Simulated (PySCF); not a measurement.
**triplet SF2: levels of theory compared**

We compute a comparison of 6 runs (U-r2SCAN/def2-TZVP, U-wB97X/def2-TZVP, UCAM-B3LYP/def2-TZVP, UPBE/def2-TZVP, UTPSS/def2-TZVP, UCCSD(T)/def2-TZVP) of triplet SF2. 

The calculation is run with PySCF 2.14.0.

1 further run of the same task is left out (set aside as unsound or not needed).

**What is known from experiment.**

Sulfur difluoride (SF$_2$), free molecule

Sulfur difluoride is a bent triatomic molecule with a singlet ground state, $\tilde{X}\,^1A_1$ [5]. The data below refer to the gas, except for one set of vibrational frequencies measured in a matrix.

Microwave spectroscopy gives an S–F bond length of $1.5921$ Å and an F–S–F angle of $98.20^\circ$, as compiled in a reference work [2]. A second compilation lists $158.8$ pm and $98^\circ$ [1]. The two lengths differ by about $0.4$ pm, while the angles agree to the nearest degree.

The electric dipole moment is tabulated as $3.50 \times 10^{-30}$ C m [3] and as $1.05$ D [4], which are the same value to the precision quoted.

For the vibrational fundamentals of the ground state, a compilation of gas-phase spectroscopy gives $840$ cm$^{-1}$ for the symmetric stretch $\nu_1$, $357$ cm$^{-1}$ for the bend $\nu_2$ and $809$ cm$^{-1}$ for the antisymmetric stretch $\nu_3$ [7]. Later high-resolution work on the gas places $\nu_3$ a few wavenumbers higher. Compiled values for the matrix-isolated molecule are $825.4$, $357.5$ and $799.2$ cm$^{-1}$ in the same order [6]. The matrix values of the two stretches are thus lower by about $15$ and $10$ cm$^{-1}$, whereas the bend is almost unchanged. Anharmonicity puts the observed stretching fundamentals below the corresponding harmonic frequencies, by roughly $10$ cm$^{-1}$.

Three $5p$ Rydberg states have been observed by mass-selective (3+1) resonance-enhanced multiphoton ionization of $^{32}$SF$_2$, made by a pulsed discharge through SF$_6$ and argon in a molecular beam [5]. Their 0–0 band origins, given as three-photon energies above the vibrationless level of the ground state, are $71837$ cm$^{-1}$ for $\tilde{K}(5p_1)$, $72134$ cm$^{-1}$ for $\tilde{L}(5p_2)$ and $72336$ cm$^{-1}$ for $\tilde{M}(5p_3)$ [5]. These are energies between vibrational levels, and neither vertical excitation energies nor maxima of one-photon absorption. The symmetric S–F stretch, read from the band intervals of each progression, is $915$ cm$^{-1}$ in $\tilde{K}$, $912$ cm$^{-1}$ in $\tilde{L}$ and $926$ cm$^{-1}$ in $\tilde{M}$ [5]. These three frequencies describe the excited states and are to be compared with calculations on those states, not on the ground state.

Sources

[1] a printed reference work, on bonding and geometry of period 3 fluorides
[2] a printed reference work, on gas-phase molecular structures of inorganic molecules
[3] a printed reference work, on dipole and quadrupole moments of gas molecules
[4] a printed reference work, on electric dipole moments of small molecules
[5] "Observation of the 5p Rydberg states of sulfur difluoride radical by resonance-enhanced multiphoton ionization spectroscopy" (2008, arXiv:0808.1200)
[6] a printed reference work, on vibrational frequencies of triatomic metal halide molecules
[7] a printed reference work, on vibrational frequencies of triatomic metal halides

This is context; the session makes no direct comparison.

**1. The structure to begin with**

SF2 has 3 atoms, charge 0, and is taken as a triplet. SMILES of the parent species: `FSF`. Geometry: relaxed at PBE0-D4/def2-TZVP. That shape belongs to the parent species and isn't relaxed for this state.

Bond lengths: F1–S2 1.590 Å, S2–F3 1.590 Å. Angles: F1–S2–F3 98.6°.

**2. A single-point energy at U-r2SCAN/def2-TZVP (run 1)**

input.py reads:

```python
from pyscf import gto, dft

molecule = gto.M(
    atom='''
F      0.440140     1.116450     0.365400
S     -0.601990     0.126530    -0.315250
F      0.161840    -1.242970    -0.050150
''',
    basis='def2-tzvp',
    spin=2,
    max_memory=1860,
    verbose=4,
)

mf = dft.UKS(molecule)
mf.xc = 'r2scan'
mf.conv_tol = 1e-10
mf.grids.level = 5
mf.kernel()
if not mf.converged:
    mf = mf.newton().run(mf.mo_coeff, mf.mo_occ)

energy = mf.e_tot
print('E = %.10f Eh' % energy)
```

Command:

```sh
OMP_NUM_THREADS=1 python input.py
```

The program printed:

```text
PySCF version 2.14.0

[INPUT] num. atoms = 3
[INPUT] num. electrons = 34
[INPUT] charge = 0
[INPUT] spin (= nelec alpha-beta = 2S) = 2
[INPUT] symmetry False subgroup None
[INPUT] Mole.unit = angstrom
[INPUT] Symbol           X                Y                Z      unit          X                Y                Z       unit  Magmom
[INPUT]  1 F      0.440140000000   1.116450000000   0.365400000000 AA    0.831744056466   2.109784731771   0.690505925916 Bohr   0.0
[INPUT]  2 S     -0.601990000000   0.126530000000  -0.315250000000 AA   -1.137596229727   0.239107046541  -0.595736160769 Bohr   0.0
[INPUT]  3 F      0.161840000000  -1.242970000000  -0.050150000000 AA    0.305833276000  -2.348872881051  -0.094769765147 Bohr   0.0

[... 50 lines left out ...]
[... the frontier-level lines of each cycle are left out ...]
[... 11 lines left out ...]
[... 11 lines left out ...]
[... 11 lines left out ...]
[... 11 lines left out ...]
[... 1 line left out ...]
cycle= 10 E= -597.73185136243  delta_E= -6.34e-09  |g|= 1.65e-05  |ddm|= 0.000151


cycle= 11 E= -597.731851362551  delta_E= -1.22e-10  |g|= 5.29e-06  |ddm|= 1.98e-05


cycle= 12 E= -597.731851362563  delta_E= -1.21e-11  |g|= 8.28e-07  |ddm|= 5.17e-06


Extra cycle  E= -597.731851362561  delta_E= 1.82e-12  |g|= 1.5e-06  |ddm|= 1.87e-06
converged SCF energy = -597.731851362561  <S^2> = 2.008023  2S+1 = 3.0053439
E = -597.7318513626 Eh
```

It took 42 s on 1 thread of Arm Neoverse V2, shared host; peak memory 0.54 GiB.

**3. The energy at U-wB97X/def2-TZVP (run 2)**

job.py reads:

```python
from pyscf import gto, dft

system = gto.M(
    atom='F 0.440140 1.116450 0.365400; S -0.601990 0.126530 -0.315250; F 0.161840 -1.242970 -0.050150',
    charge=0,
    max_memory=1860,
    basis='def2-tzvp',
    verbose=3,
    spin=2,
)

mf = dft.UKS(system, xc='wb97x')
mf.conv_tol = 1e-10
mf.grids.level = 5
mf.kernel()
if not mf.converged:
    mf = mf.newton().run(mf.mo_coeff, mf.mo_occ)

etot = mf.e_tot
print(f'total energy: {etot:.8f} hartree')
```

Command:

```sh
OMP_NUM_THREADS=1 python job.py
```

The program printed:

```text
WARN: HOMO -0.0714028249367175 >= LUMO -0.246265752792972

converged SCF energy = -597.782165515849  <S^2> = 2.0067106  2S+1 = 3.0044704
total energy: -597.78216552 hartree
```

Wall time 27 s (1 thread of Arm Neoverse V2, shared host); peak memory 0.5 GiB.

**4. A single-point energy at UCAM-B3LYP/def2-TZVP (run 3)**

calc.py reads:

```python
from pyscf import gto, dft

mol = gto.M(
    atom='''
F      0.440140     1.116450     0.365400
S     -0.601990     0.126530    -0.315250
F      0.161840    -1.242970    -0.050150
''',
    max_memory=1860,
    basis='def2-tzvp',
    verbose=3,
    spin=2,
)

ks = dft.UKS(mol, xc='cam-b3lyp')
ks.grids.level = 5
ks.conv_tol = 1e-10
ks.kernel()
if not ks.converged:
    ks = ks.newton().run(ks.mo_coeff, ks.mo_occ)

e_tot = ks.e_tot
print('E(%s) = %.9f' % ('CAM-B3LYP', e_tot))
```

Command:

```sh
OMP_NUM_THREADS=1 python calc.py
```

The program printed:

```text
WARN: HOMO -0.0806500502853263 >= LUMO -0.240263183661668

converged SCF energy = -597.803298421169  <S^2> = 2.0059572  2S+1 = 3.0039688
E(CAM-B3LYP) = -597.803298421
```

It took 25 s on 1 thread of Arm Neoverse V2, shared host; peak memory 0.5 GiB.

Runs 4 to 5 aren't shown in full; the table further down has their settings and results.

**5. A single-point energy at UCCSD(T)/def2-TZVP (run 6)**

input.py reads:

```python
from pyscf import gto, scf, cc

system = gto.Mole()
system.atom = 'F 0.440140 1.116450 0.365400; S -0.601990 0.126530 -0.315250; F 0.161840 -1.242970 -0.050150'
system.basis = 'def2-tzvp'
system.max_memory = 1860
system.verbose = 4
system.spin = 2
system.charge = 0
system.build()

myscf = scf.UHF(system)
myscf.conv_tol = 1e-10
myscf.kernel()
if not myscf.converged:
    myscf = myscf.newton().run(myscf.mo_coeff, myscf.mo_occ)

mycc = cc.CCSD(myscf, frozen=7)
mycc.kernel()
e_t = mycc.ccsd_t()
energy = mycc.e_tot + e_t
print('Final energy', energy)
```

Command:

```sh
OMP_NUM_THREADS=1 python input.py
```

The program printed:

```text
PySCF version 2.14.0

[INPUT] num. atoms = 3
[INPUT] num. electrons = 34
[INPUT] charge = 0
[INPUT] spin (= nelec alpha-beta = 2S) = 2
[INPUT] symmetry False subgroup None
[INPUT] Mole.unit = angstrom
[INPUT] Symbol           X                Y                Z      unit          X                Y                Z       unit  Magmom
[INPUT]  1 F      0.440140000000   1.116450000000   0.365400000000 AA    0.831744056466   2.109784731771   0.690505925916 Bohr   0.0
[INPUT]  2 S     -0.601990000000   0.126530000000  -0.315250000000 AA   -1.137596229727   0.239107046541  -0.595736160769 Bohr   0.0
[INPUT]  3 F      0.161840000000  -1.242970000000  -0.050150000000 AA    0.305833276000  -2.348872881051  -0.094769765147 Bohr   0.0

[... 27 lines left out ...]
WARN: HOMO -0.0271275055567802 >= LUMO -0.224213601537514
[... 54 lines left out ...]
converged SCF energy = -596.35814824402  <S^2> = 2.0308281  2S+1 = 3.0204821
[... 12 lines left out ...]
Init t2, MP2 energy = -0.657917503322643
[... 15 lines left out ...]
UCCSD converged
[... 2 lines left out ...]
Final energy -597.0529690797546
```

Run time: 3.5 min. Hardware: 1 thread of Arm Neoverse V2, shared host; peak memory 3.2 GiB.

**6. The series**

| run | level | integration grid | frozen core orbitals | energy (Eh) | dipole moment (D) of the reference | HOMO energy (eV) | ⟨S²⟩ | wall time |
| --- | --- | --- | --- | --- | --- | --- | --- | --- |
| 1 | U-r2SCAN/def2-TZVP | 5 | – | -597.731851 | 0.46 | -3.63 | 2.008 | 42 s |
| 2 | U-wB97X/def2-TZVP | 5 | – | -597.782166 | 0.68 | -6.96 | 2.007 | 27 s |
| 3 | UCAM-B3LYP/def2-TZVP | 5 | – | -597.803298 | 0.72 | -6.03 | 2.006 | 25 s |
| 4 | UPBE/def2-TZVP | 5 | – | -597.490937 | 0.41 | -3.27 | 2.003 | 16 s |
| 5 | UTPSS/def2-TZVP | 5 | – | -597.876299 | 0.43 | -3.38 | 2.004 | 40 s |
| 6 | UCCSD(T)/def2-TZVP | – | 7 | -597.052969 | 1.03 | -8.18 | 2.031 | 3.5 min |

**7. Outcome**

```
                                                         quantity          value
                                              run 6: total energy  -597.05297 Eh
                      run 6: dipole moment (Hartree–Fock density)         1.03 D
run 6: HOMO energy (Hartree–Fock orbitals) (highest over α and β)       -8.18 eV
 run 6: LUMO energy (Hartree–Fock orbitals) (lowest over α and β)        0.24 eV
               run 6: correlation energy (7 core orbitals frozen)     -694.8 mEh
                                            run 6: (T) correction     -24.46 mEh
                         run 6: ⟨S²⟩ of the reference determinant          2.031
                                             run 6: T1 diagnostic          0.020
```

**Reading.** Over runs 1, 2, 3, 4, 5 the dipole moment (its size) runs from 0.41 D (UPBE/def2-TZVP) to 0.72 D (UCAM-B3LYP/def2-TZVP). Totals of different functionals can't be ranked against each other. All runs together took 6 min, the longest 3.5 min.
